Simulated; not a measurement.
# Sn: substituted relatives, part 2 of 4

Aim: put other elements on the sites of Sn (Sn → Ge; Sn → Ru), relax each crystal within the symmetry of the start, and see how size, gap and stability follow.

DFT PBEsol, scalar-relativistic, plane waves, PAW. Earlier steps stand in the parts before.

## (5) Second relaxation (Ge)

input.yaml reads:

```yaml
crystal:
  lattice:
    - [0.0, 2.8378655627, 2.8378655627]
    - [2.8378655627, 0.0, 2.8378655627]
    - [2.8378655627, 2.8378655627, 0.0]
  atoms:
    - { symbol: Ge, position: [0.0, 0.0, 0.0] }
    - { symbol: Ge, position: [0.25, 0.25, 0.25] }
basis:
  ecutwfc: 420
kpoints:
  mp_grid: { grid: [12, 12, 12] }
hamiltonian:
  xc: pbesol
scf:
  occupations: { method: gaussian, width: 0.1 }
output:
  forces: true
  stress: true
  eigenvalues: true
relax:
  adjacent_minimum: "off"
  f_tol: 0.01
  max_steps: 60
  cell: { stress_tol: 0.1 }
```

Command:

```console
> dft run input.yaml --threads 1 --pin off --max-ram 2560MiB --backend cpu --events-out ev --progress --plain --runs-dir out
```

Standard output, shortened:

```text
Warning: RAYON_NUM_THREADS=1 ignored (pool sized by the plan → 1); use --threads N
[...]
Pseudopotentials: kind: paw
Pseudopotential: Ge, paw, valence charge 14, recommended cutoff 420 eV (normal), Ge.paw
Functional definition: PBEsol
[...]
Crystal: 2 atoms, lattice volume = 45.709 Å³
Basis set: ecut = 420 eV, 893 PW (Γ), exchange–correlation on 54×54×54 points (8 copies of the dense FFT grid, shifted against one another)
[...]
--- Relaxed structure (1 steps of the walk, 1 accepted, 1 SCFs on fresh bases) ---
  F+E_penalty+E_count = -8506.99314292 eV   max|allowed force component| = 1.156e-18 eV/Å   (the final SCF, on the basis selected at the relaxed cell)
  cell:  # Å, volume = 45.7094 Å³
    - [0.0, 2.8378655627, 2.8378655627]
    - [2.8378655627, 0.0, 2.8378655627]
    - [2.8378655627, 2.8378655627, 0.0]
  atoms:
    - { symbol: Ge, position: [0.0, 0.0, 0.0] }
    - { symbol: Ge, position: [0.24999999999999997, 0.24999999999999997, 0.24999999999999997] }
```

It took 7.4 s on 1 thread of Arm Neoverse V1, shared host; peak memory 0.34 GiB.

Step by step:

| step | energy from step 1 (eV/cell) | largest force component (eV/Å) | pressure (GPa) | volume (Å³) |
| --- | --- | --- | --- | --- |
| 1 | 0.0000 | 0.0000 | 0.00 | 45.71 |
| 2 | 0.0000 | 0.0000 | 0.00 | 45.71 |

Step 1 is the start. Step 2 repeats the geometry before it on a plane-wave basis chosen anew for that cell, so its energy need not be comparable with the rows above.

Lengths and angles in the start's conventional setting:

|  | before | after | change |
| --- | --- | --- | --- |
| a (Å) | 5.676 | 5.676 | 0.0 % |
| b (Å) | 5.676 | 5.676 | 0.0 % |
| c (Å) | 5.676 | 5.676 | 0.0 % |
| volume (Å³/atom) | 22.85 | 22.85 | 0.0 % |
| shortest distance (Å) | 2.458 | 2.458 | 0.0 % |
| space group (0.01 Å) | Fd-3m | Fd-3m | same |

Forces and stress were held to the start's 48 operations: a distortion of lower symmetry was not tested.

## (6) The substitution Sn → Ru

Ru starts from the relaxed positions of Sn, with all lengths scaled by 1.034, a guess from tabulated radii.

## (7) Quick check of gap, pressure and forces (Ru)

input.yaml reads:

```yaml
crystal:
  lattice:
    - [0.0, 3.3815535586, 3.3815535586]
    - [3.3815535586, 0.0, 3.3815535586]
    - [3.3815535586, 3.3815535586, 0.0]
  atoms:
    - { symbol: Ru, position: [0.0, 0.0, 0.0] }
    - { symbol: Ru, position: [0.25, 0.25, 0.25] }
basis:
  ecutwfc: 420
kpoints:
  mp_grid: { grid: [6, 6, 6] }
hamiltonian:
  xc: pbesol
scf:
  occupations: { method: gaussian, width: 0.1 }
output:
  forces: true
  stress: true
  eigenvalues: true
```

Command:

```console
> dft run input.yaml --threads 1 --pin off --max-ram 2560MiB --backend cpu --events-out ev --progress --plain --runs-dir out
```

Standard output, shortened:

```text
[...]
SCF converged after 6 iterations
Free energy (F): -11624.754248 eV
[...]
E sigma→0 (E₀):  -11624.741550 eV
Entropy (-TS):   -0.025397 eV (-12.698 meV/atom)
Fermi energy:    4.825878 eV
[...]
--- Forces (eV/Å), atoms counted from 1 ---
  atom   1  Ru    -0.00000000     0.00000000     0.00000000
  atom   2  Ru     0.00000000    -0.00000000     0.00000000
[...]
--- Stress (GPa, compression-positive) ---
      -22.880760       0.000000      -0.000000
        0.000000     -22.880760       0.000000
        0.000000       0.000000     -22.880760
  P = ⅓ Tr σ = -22.8808 GPa (-228.808 kbar)
--- Band table (eV; the first three rows and the last of 16) ---
  k-point 0: bands = ["-67.1785", "-67.1412", "-37.2024", "-37.2024", "-37.2024", "-37.0823", "-37.0823", "-37.0823", "1.7495", "3.3223", "3.3223", "3.3223", "3.3297", "3.3297", "4.6007", "4.6007", "4.6007", "5.3950", "5.3950", "13.3327"]
[...]
```

It took 2 s on 1 thread of Arm Neoverse V1, shared host; peak memory 0.3 GiB.

The probe gives pressure -22.9 GPa, largest force 0.00 eV/Å, gap on this mesh none (metal). Stress or forces are large, so a loose relaxation on a coarse mesh comes first.

(Continued in part 3 of 4.)
